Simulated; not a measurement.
# Re (hcp): from the first guess to the electronic structure

Task: find the zero-pressure cell of Re (hcp) and describe its electrons. The run doesn't test whether this is the element's stable form.

Program: an electronic-structure code. Level of theory: DFT PBE, scalar-relativistic, plane waves, PAW. These are calculated values, not measurements.

## (1) The structure to begin with

Symmetry: P6_3/mmc, No. 194, hexagonal system. Conventional cell: a = 2.760 Å, b = 2.760 Å, c = 4.457 Å, α = 90.00°, β = 90.00°, γ = 120.00°. Re (site symmetry -6m2) is surrounded by 12 Re at 2.74 to 2.76 Å.

Structure file:

```
CELL_PARAMETERS angstrom
2.76000 0.00000 0.00000
-1.38000 2.39023 0.00000
0.00000 0.00000 4.45740
ATOMIC_POSITIONS crystal
Re 0.33333 0.66667 0.75000
Re 0.66667 0.33333 0.25000
```

## (2) Relaxing cell and atoms

input.yaml reads:

```yaml
crystal:
  lattice:
    - [2.76, 0.0, 0.0]
    - [-1.38, 2.3902301144, 0.0]
    - [0.0, 0.0, 4.4574]
  atoms:
    - { symbol: Re, position: [0.3333333333, 0.6666666667, 0.75] }
    - { symbol: Re, position: [0.6666666667, 0.3333333333, 0.25] }
basis:
  ecutwfc: 420
  ecutrho_ratio: 4
kpoints:
  mp_grid: { grid: [18, 18, 10] }
hamiltonian:
  xc: pbe
scf:
  occupations: { method: gaussian, width: 0.05 }
output:
  forces: true
  stress: true
  eigenvalues: true
relax:
  f_tol: 0.01
  max_steps: 60
  cell: { stress_tol: 0.04 }
```

The runs that follow: A single point with the electronic structure.

Before running it: what results should come out? Wanted: space group; conventional cell; volume; pressure; gap; states at the Fermi level.

As calculated:

```
                 quantity                                                                       value
              space group                                                          P6_3/mmc (No. 194)
        conventional cell  a = 2.774 Å, b = 2.774 Å, c = 4.485 Å, α = 90.00°, β = 90.00°, γ = 120.00°
                   volume                                                              14.950 Å³/atom
                 pressure                                                                   -0.01 GPa
                      gap                                                                none (metal)
states at the Fermi level                                                         1.5 per eV per cell
```

From the first run shown, the volume went from 14.70 to 14.95 Å³/atom (+1.7 %) in one relaxation, where the pressure is zero within 0.01 GPa. There is no gap at this level of theory; the largest share of the states at the Fermi level is Re 5d (94 % of the projected weight). A measured lattice constant a of Re is 2.761 Å (300 K; quoted in “Structural evolution of Re (0001) thin films grown on Nb (110) surfaces by molecular beam epitaxy”, 2010, arxiv:1008.4577); the calculated 2.774 Å misses it by +0.5 %. The calculation is for 0 K without zero-point motion. Against the measured lattice constant c of Re, 4.46 Å (a printed reference work, textbook), the calculated 4.485 Å is off by +0.6 %. Spin–orbit coupling is left out, though the cell holds Re; in elements this heavy it can shift levels and gaps by tenths of an eV.

**Sources of the measured values.**

Rhenium (hcp, $P6_3/mmc$): measured values

The ambient volume is $14.733$ Å$^3$ per atom, an X-ray value quoted from earlier work [1]. Thermal expansion and zero-point motion make it larger than the static volume, by roughly half a percent.

Photoemission with Mg K$\alpha$ radiation on elemental Re puts the $4f_{7/2}$ and $4f_{5/2}$ levels at binding energies of $39.8$ and $42.2$ eV, a spin-orbit splitting of $2.4$ eV [3]. The $4f_{7/2}$ energy is roughly half an electronvolt below the usual value for the metal. Core-hole relaxation affects both binding energies but largely cancels in the splitting, which is the better quantity to compare with ground-state eigenvalues.

Room-temperature diffraction in a diamond anvil cell to $414$ GPa, without a pressure medium and on a platinum pressure scale, gives $K_0 = 374 \pm 17$ GPa and $K_0' = 4.5 \pm 0.2$ [1]. These come from a Vinet fit with the ambient volume fixed at the value above, and are best compared as a pair.

In commercial powder at room temperature, the fitted centre of the $L_3$ white line is $10538.2 \pm 0.1$ eV, on an energy scale calibrated with elemental Re [2]. It marks the peak, not the absorption onset.

Magnetisation of unannealed powder shows type-I superconductivity at $2.5$ K [4]. This is doubtful as an intrinsic value: well-annealed rhenium usually gives about $1.7$ K, and the transition varies with preparation and shear strain [4].

Sources

[1] "Exploring toroidal anvil profiles for larger sample volumes above 4 Mbar" (2024, doi:10.1038/s41598-024-61861-2)
[2] "Spin-Orbit Coupling in Iridium-Based 5d Compounds Probed by X-ray Absorption Spectroscopy" (2012, arXiv:1205.6540)
[3] "Electronic structure of the Mo$_{1-x}$Re$_x$ alloys studied through resonant photoemission spectroscopy" (2018, arXiv:1801.05087)
[4] "Emergent superconductivity by Re doping in type -II Weyl semimetal NiTe2" (2020, arXiv:2009.08690)

From “Structural evolution of Re (0001) thin films grown on Nb (110) surfaces by molecular beam epitaxy”, 2010, arxiv:1008.4577, for a bulk crystal of Re at 300 K: lattice constant a 2.761 Å.

A printed reference work, textbook reports, for a bulk crystal of Re: lattice constant c 4.46 Å.
